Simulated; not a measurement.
# SiC: response to strain

Aim: deform SiC (equal xx and yy strain of +3 %) and compute stress, forces and field gradients with LAPW, PAW and all-electron datasets made for the crystal.

Program: an electronic-structure code. Level of theory: DFT PBE, scalar-relativistic. These are calculated values, not measurements.

**What is known from experiment.**

The hexagonal space group P6₃mc covers several stackings of SiC, so each value below belongs to the polytype named.

For 6H at 292 K, polarised infrared reflectance puts the E1(TO) mode at 797.5 cm⁻¹ and the LO mode for E ⊥ c at a wavelength of 10.26 µm [2]. The TO value is a one-oscillator fit to a gray crystal, with reflectance scaled to a 97% maximum; the colour is linked to impurities that should not affect the main band [2].

For E ∥ c, A1(TO) is fitted at 787.8 cm⁻¹; its position is hard to constrain but clearly below that for E ⊥ c [2]. The corresponding A1(LO) is 966.9 cm⁻¹ with one oscillator and 968.9 cm⁻¹ with four [2]. Compiled 6H dielectric constants along c are 10.03 (static) and 6.70 (high-frequency) [3]. Their ratio, about 1.5, matches the squared LO/TO frequency ratio; this is a consistency check rather than independent support, since static constants of SiC are commonly derived from phonon frequencies by this very relation.

The four-oscillator fit adds weak features at 836.0 (broad), 883.7 and 888.5 cm⁻¹; the source suggests that impurities are connected with the strength of the folded modes [2]. A synthetic moissanite gem shows a further weak mode at 970.0 cm⁻¹ for E ⊥ c, which the source finds consistent with zone folding [2].

Hard X-ray photoemission from n-type 4H wafers, through about 10 nm of annealed SiO₂ on the Si face, gives C 1s at 282.7 eV, alike for four annealing atmospheres [6]. For the N₂-annealed sample, Si 1s lies at 1840.5 ± 0.1 eV, and Si 2s at 151.8 and 151.9 ± 0.1 eV with 6 and 4 keV photons [6]. These energies depend on the Fermi level, so splittings compare better with theory than absolute positions.

Compiled 6H bond lengths are 1.886 Å (three bonds) and 1.894 Å (along the stacking axis) [7]. Compiled cyclotron-resonance masses for 6H are 0.66 ± 0.02 (perpendicular) and 1.85 ± 0.03 m₀ (parallel) for holes, and 0.48 ± 0.02 m₀ for electrons (perpendicular) [8].

The compiled 6H indirect gap, 3.02 eV, is labelled room temperature [4] but matches the known low-temperature excitonic gap. Zero-point motion and exciton binding both place such an edge below a static quasiparticle gap.

Raman lines of a natural 6H grain from siliceous breccia include A1(LO) at 963.0 ± 0.3 cm⁻¹, below both infrared results, and E2(TO) at 762.0 and 783.0 ± 0.3 cm⁻¹ [1]. The E2 lines are unusual, lying some 5 cm⁻¹ below their customary positions.

Several compiled values are doubtful. The 4H c axis of 10.053 Å [3] is roughly 0.3% short. The 6H expansion along a, 4.3 × 10⁻⁶ /K [5], is too high for room temperature, where about 3 × 10⁻⁶ /K is usual. The 4H exciton binding energy of 35 meV [9] compares with a usual 20 meV. The 6H "optical phonon energy" of 0.104 eV [10] falls between the zone-centre TO and LO energies and represents neither.

Sources

[1] "Insight into the structural, elastic and electronic properties of a new orthorhombic 6O-SiC polytype" (2020, doi:10.1038/s41598-020-64415-4)
[2] "Optical properties of silicon carbide for astrophysical applications I. New laboratory infrared reflectance spectra and optical constants" (2008, arXiv:0803.1210)
[3] a printed reference work, on basic parameters of silicon carbide polytypes
[4] a printed reference work, on semiconductor band gaps, excitons and lattice parameters
[5] a printed reference work, on material properties of III-nitride semiconductors and SiC
[6] "Effects of nitridation on SiC/SiO$_2$ structures studied by hard X-ray photoelectron spectroscopy" (2019, arXiv:1912.06592)
[7] a printed reference work, on structural, mechanical and thermal properties of silicon carbide polytypes
[8] a printed reference work, on effective masses and transport in group IV semiconductors
[9] a printed reference work, on zinc oxide ultraviolet photodetectors and wide-gap semiconductors
[10] a printed reference work, on MESFET devices and semiconductor material properties

The runs below aren't set against these values.

## 1. Starting point

It takes space group P6_3mc (No. 186, hexagonal). The conventional cell has a = 3.076 Å, b = 3.076 Å, c = 5.048 Å, α = 90.00°, β = 90.00°, γ = 120.00°. Si (site symmetry 3m) is surrounded by 4 C at 1.87 to 1.94 Å. C (site symmetry 3m) has 4 Si at 1.87 to 1.94 Å as nearest neighbours.

Coordinates:

```
Si C
1.0
     3.07600    0.00000    0.00000
    -1.53800    2.66389    0.00000
     0.00000    0.00000    5.04800
Si C
2 2
Direct
  0.33333 0.66667 0.00000
  0.66667 0.33333 0.50000
  0.33333 0.66667 0.38500
  0.66667 0.33333 0.88500
```

Atoms are numbered in the order of the input: Si1, Si2, C3, C4.

## 2. After the deformation

Space group P6_3mc before, P6_3mc after.

## 3. LAPW, all electrons

input.yaml

```yaml
crystal:
  lattice:
    - [3.1682781526, 0.0, 0.0]
    - [-1.5841390763, 2.7438093665, 0.0]
    - [0.0, 0.0, 5.048]
  atoms:
    - { symbol: Si, position: [0.3333333333, 0.6666666667, 0.0] }
    - { symbol: Si, position: [0.6666666667, 0.3333333333, 0.5] }
    - { symbol: C, position: [0.3333333333, 0.6666666667, 0.385] }
    - { symbol: C, position: [0.6666666667, 0.3333333333, 0.885] }
kpoints:
  mp_grid: { grid: [15, 15, 8] }
  band_path:
    path:
      - [0.0, 0.0, 0.0]
      - [0.5, 0.0, 0.0]
      - [0.3333333333, 0.3333333333, 0.0]
      - [0.0, 0.0, 0.0]
      - [0.0, 0.0, 0.5]
      - [0.5, 0.0, 0.5]
      - [0.3333333333, 0.3333333333, 0.5]
      - [0.0, 0.0, 0.5]
      - [0.5, 0.0, 0.5]
    npoints: 5
scf:
  occupations: { method: fermi_dirac, width: 0.08 }
hamiltonian:
  xc: pbe
  pseudopotentials: { kind: all_electron, lapw: { basis_error: 0.001 } }
output:
  forces: true
  stress: true
  eigenvalues: true
```

Started as:

```bash
> dft run input.yaml --threads 1 --pin off --max-ram 4096MiB --backend cpu --events-out ev --progress --plain --runs-dir out
```

Output, cut to the lines that bear on the results:

```text
LAPW: plane waves up to 9.391 Å⁻¹, error target 1.0e-3 eV per atom; small_component_spin mean_spin; C in spheres of 0.904 Å, 6 of its electrons in bands, Dirac shells []; Si in spheres of 1.015 Å, 12 of its electrons in bands, Dirac shells []
[...]
Pseudopotentials: kind: all_electron
Pseudopotential: Si, LAPW, valence charge 12, Koelling and Harmon's equation, gaussian nucleus
Pseudopotential: C, LAPW, valence charge 6, Koelling and Harmon's equation, gaussian nucleus
Functional definition: PBE
[...]
Crystal: 4 atoms, lattice volume = 43.883 Å³
Basis set: ecut = 335.9818726020697 eV, 615 PW (Γ), exchange–correlation at level 2
Bands: 22, of which v1, the nominal top of the filled ones, is band 18 counted from 1 (17 counted from 0)
Symmetry: 12 space group operations
Space group: P63mc (ITA 186), of the structure as read, at distance tolerance 3.5e-5 Å
k-points: 135 of 1800 (time reversal used)
[...]
SCF iter   1: F=—  HF=-17862.356542 eV  |F-HF|=—  |Δ(HF+E_count)|=         —  Δρ=1.31e-1  dr2=9.16e0  ethr=2.54e-2  ⟨swp⟩=2.0  Hψ=20893  notcnv=0
[...]
the basis was enlarged: its passes take 434.8 KiB over the memory plan, 1 of 1 planned eigensolver slots
[...]
SCF iter   8: F=-17858.959437 eV  HF=-17858.959437 eV  |F-HF|=5.14e-9  |Δ(HF+E_count)|=   7.76e-7  Δρ=7.04e-6  dr2=1.96e-8  ethr=1.04e-9  ⟨swp⟩=3.0  Hψ=8505  notcnv=0
[...]
NSCF: frozen V_eff on 41 k-points
SCF converged after 8 iterations
Free energy (F): -17858.959437 eV
[...]
E sigma→0 (E₀):  -17858.959437 eV
Entropy (-TS):   -0.000000 eV (-0.000 meV/atom)
Fermi energy:    11.416776 eV
[...]
--- Forces (eV/Å), atoms counted from 1 ---
  atom   1  Si     0.00000000     0.00000000     0.50062325
  atom   2  Si    -0.00000000    -0.00000000     0.50062325
  atom   3  C      0.00000000     0.00000000    -0.50063114
  atom   4  C      0.00000000    -0.00000000    -0.50063114
[...]
--- Stress (GPa, compression-positive) ---
      -12.156486      -0.000000       0.000000
       -0.000000     -12.156486      -0.000000
        0.000000      -0.000000      -1.574723
  P = ⅓ Tr σ = -8.6292 GPa (-86.292 kbar)
--- Band table (eV; the first three rows and the last of 135) ---
  k-point 0: bands = ["-253.8581", "-253.8581", "-123.3945", "-123.3944", "-79.4512", "-79.4499", "-79.4349", "-79.4349", "-79.4346", "-79.4346", "-5.0022", "-1.4768", "1.9343", "8.5723", "8.5723", "9.9708", "9.9708", "10.3518", "13.9229", "15.8902", "16.1971", "16.1971"]
[...]
```

Wall time 85 s (1 thread of Arm Neoverse V1, shared host); peak memory 0.56 GiB.

This run gives: pressure -8.63 GPa; gap 2.18 eV, indirect from Γ to M; largest force 0.501 eV/Å.

## 4. Frozen-core PAW

input.yaml

```yaml
crystal:
  lattice:
    - [3.1682781526, 0.0, 0.0]
    - [-1.5841390763, 2.7438093665, 0.0]
    - [0.0, 0.0, 5.048]
  atoms:
    - { symbol: Si, position: [0.3333333333, 0.6666666667, 0.0] }
    - { symbol: Si, position: [0.6666666667, 0.3333333333, 0.5] }
    - { symbol: C, position: [0.3333333333, 0.6666666667, 0.385] }
    - { symbol: C, position: [0.6666666667, 0.3333333333, 0.885] }
kpoints:
  mp_grid: { grid: [15, 15, 8] }
scf:
  occupations: { method: fermi_dirac, width: 0.08 }
hamiltonian:
  xc: pbe
  pseudopotentials: { kind: paw }
output:
  forces: true
  stress: true
  eigenvalues: true
  efg: { contact_densities: true }
```

Started as:

```bash
> dft run input.yaml --threads 1 --pin off --max-ram 4096MiB --backend cpu --events-out ev --progress --plain --runs-dir out
```

Output:

```text
Engine: dft
Pseudopotentials: kind: paw
Pseudopotential: Si, paw, valence charge 4, recommended cutoff 420 eV (normal)
Pseudopotential: C, paw, valence charge 4, recommended cutoff 420 eV (normal)
[... 1 set-up line as earlier in the session ...]
  parameter kappa = 0.804
  parameter beta = 0.06672455060314922
  exchange = pbe_x(kappa = kappa, mu = beta*pi^2/3)
  correlation = pbe_c(beta = beta)
Crystal: 4 atoms, lattice volume = 43.883 Å³
Basis set: ecut = 420 eV, 857 PW (Γ), exchange–correlation on 48×48×72 points (8 copies of the dense FFT grid, shifted against one another)
Bands: 12, of which v1, the nominal top of the filled ones, is band 8 counted from 1 (7 counted from 0)
[... 2 set-up lines as earlier in the session ...]
k-points: 135 of 1800 (time reversal used)
Non-local potential: Si, projectors of the file, l = 0: 2, l = 1: 2, l = 2: 2
Non-local potential: C, projectors of the file, l = 0: 2, l = 1: 2, l = 2: 1
PAW form: soft (Blöchl's): semilocal exchange-correlation on the pseudo side does not see the compensation charge
PAW one-centre angular grid: Si, 110 points (default); XC on 64 Gauss nodes
PAW one-centre angular grid: C, 110 points (default); XC on 64 Gauss nodes
Initial density: superposition of atomic densities (neutral atoms: chi_scale 0, normalization atom), corrected by the library's trained network
Initial wavefunctions: pseudopotential atomic-orbital guess
Functional: x = pbe(κ = 0.804, μ = 0.2195149727645171), c = pbe(β = 0.06672455060314922)
SCF iter   1: F=—  HF=-1774.204324 eV  |F-HF|=—  |Δ(HF+E_count)|=         —  Δρ=2.59e-3  dr2=3.30e-3  ethr=1.77e-3  ⟨swp⟩=5.1  Hψ=10633  notcnv=0
preconditioner: auto → none  [insulator: Δε(μ)=2.172 eV  Ē_g=11.479 eV  σ=0.080 eV  W_gap=1.00  n_scr=8 (ndim 8)  ℏωp=22.4 eV  f_vac=0.000  D(μ)=0.00/eV (n_scr^D=0)  ε∞_Penn≈4.8]
SCF iter   2: F=—  HF=-1774.204169 eV  |F-HF|=—  |Δ(HF+E_count)|=   1.55e-4  Δρ=9.64e-4  dr2=2.93e-4  ethr=2.06e-5  ⟨swp⟩=2.3  Hψ=3770  notcnv=0
SCF iter   3: F=—  HF=-1774.204162 eV  |F-HF|=—  |Δ(HF+E_count)|=   7.08e-6  Δρ=3.83e-4  dr2=2.85e-5  ethr=1.83e-6  ⟨swp⟩=2.0  Hψ=2445  notcnv=0
SCF iter   4: F=—  HF=-1774.204200 eV  |F-HF|=—  |Δ(HF+E_count)|=   3.83e-5  Δρ=5.71e-5  dr2=8.06e-7  ethr=1.78e-7  ⟨swp⟩=2.3  Hψ=2625  notcnv=0
iter 5 did not close the SCF: its close was put off for the readings that it lacked (scf_convergence_deferred on its scf_iter line)
SCF iter   5: F=-1774.204201 eV  HF=-1774.204201 eV  |F-HF|=1.22e-8  |Δ(HF+E_count)|=   1.14e-6  Δρ=5.25e-6  dr2=5.47e-9  ethr=5.04e-9  ⟨swp⟩=2.0  Hψ=2670  notcnv=0
SCF iter   6: F=-1774.204201 eV  HF=-1774.204201 eV  |F-HF|=6.46e-11  |Δ(HF+E_count)|=   1.44e-8  Δρ=9.99e-7  dr2=3.87e-10  ethr=3.42e-11  ⟨swp⟩=1.9  Hψ=5295  notcnv=0
SCF 1 converged in 6 iterations: F = -1774.204201 eV  dr2 = 3.87e-10
SCF converged after 6 iterations
Free energy (F): -1774.204201 eV
Harris-Foulkes:  -1774.204201 eV  (|F-HF|=6.46e-11)
Internal energy: -1774.204201 eV  (E = F + TS)
E sigma→0 (E₀):  -1774.204201 eV
Entropy (-TS):   -0.000000 eV (-0.000 meV/atom)
Fermi energy:    10.210481 eV
--- Per-component energies (eV) ---
  E_band       = 48.446043
  E_kinetic    = 265.447661
  E_local      = -218.047169  (includes V_loc(G=0)·N_el)
  E_nonlocal   = 102.192724
  E_hartree    = 66.426898
  E_xc         = -209.018339
  E_vxc        = -216.153726  (∫ρ·V_xc dr)
  E_paw        = -1223.613825  (= ΣΔE_a)
  E_vpaw       = -17.847090  (= ΣTr[D̂ρ^β])
  E_aug_tail   = 0.000027  (compensation charges beyond the density's cutoff)
  E_ewald      = -557.592178
  E_smearing   = -0.000000  (= −TS)
  E_closure    = 0.000000  (closes the sum)
  Σ components = -1774.204201   (vs F -1774.204201, Δ=0.00e0)
--- Forces (eV/Å), atoms counted from 1 ---
  atom   1  Si     0.00000000     0.00000000     0.50067982
  atom   2  Si    -0.00000000    -0.00000000     0.50067982
  atom   3  C     -0.00000000     0.00000000    -0.50068199
  atom   4  C     -0.00000000    -0.00000000    -0.50068199
  max |Σ_I F_I| component: 4.34e-6 eV/Å
--- Stress (GPa, compression-positive) ---
      -12.199781      -0.000000      -0.000000
        0.000000     -12.199781       0.000000
       -0.000000       0.000000      -1.608004
  P = ⅓ Tr σ = -8.6692 GPa (-86.692 kbar)
--- PAW observables at the nuclei: V_zz in 10²¹ V/m², potentials from the cell's mean, atoms counted from 1 ---
  atom   1  Si V_zz =    +0.688239   η = 0.0000   by run symmetry: allowed
            electrostatic potential = -1361.000053 V   contact ρ = 12807.417378 e/Å³
  atom   2  Si V_zz =    +0.688239   η = 0.0000   by run symmetry: allowed
            electrostatic potential = -1361.000053 V   contact ρ = 12807.417378 e/Å³
  atom   3  C  V_zz =    -0.208576   η = 0.0000   by run symmetry: allowed
            electrostatic potential = -417.555427 V   contact ρ = 867.002088 e/Å³
  atom   4  C  V_zz =    -0.208576   η = 0.0000   by run symmetry: allowed
            electrostatic potential = -417.555427 V   contact ρ = 867.002088 e/Å³
--- Band table (eV; the first three rows and the last of 135) ---
  k-point 0: bands = ["-6.2093", "-2.6839", "0.7283", "7.3656", "7.3656", "8.7626", "8.7626", "9.1450", "12.7143", "14.6750", "14.9945", "14.9945"]
  k-point 1: bands = ["-6.1331", "-3.0055", "1.1723", "7.4107", "7.4107", "8.6994", "8.6994", "8.7240", "12.7910", "14.9170", "15.0225", "15.0225"]
  k-point 2: bands = ["-5.9057", "-3.6771", "2.2064", "7.5419", "7.5419", "7.6830", "8.5250", "8.5250", "13.0201", "15.0497", "15.1298", "15.1298"]
  k-point 134: bands = ["-1.7276", "-1.7276", "1.2334", "1.2334", "3.5262", "3.5262", "7.4552", "7.4552", "13.8477", "13.8477", "15.1314", "15.1314"]
```

It took 7.5 s on 1 thread of Arm Neoverse V1, shared host; peak memory 0.38 GiB.

Read from it: pressure -8.67 GPa; gap on the k mesh 2.20 eV; largest force 0.501 eV/Å; Vzz Si1 0.69 (η = 0.00), C3 -0.21 (η = 0.00) (10²¹ V/m²).

(Continued in part 2 of 2.)
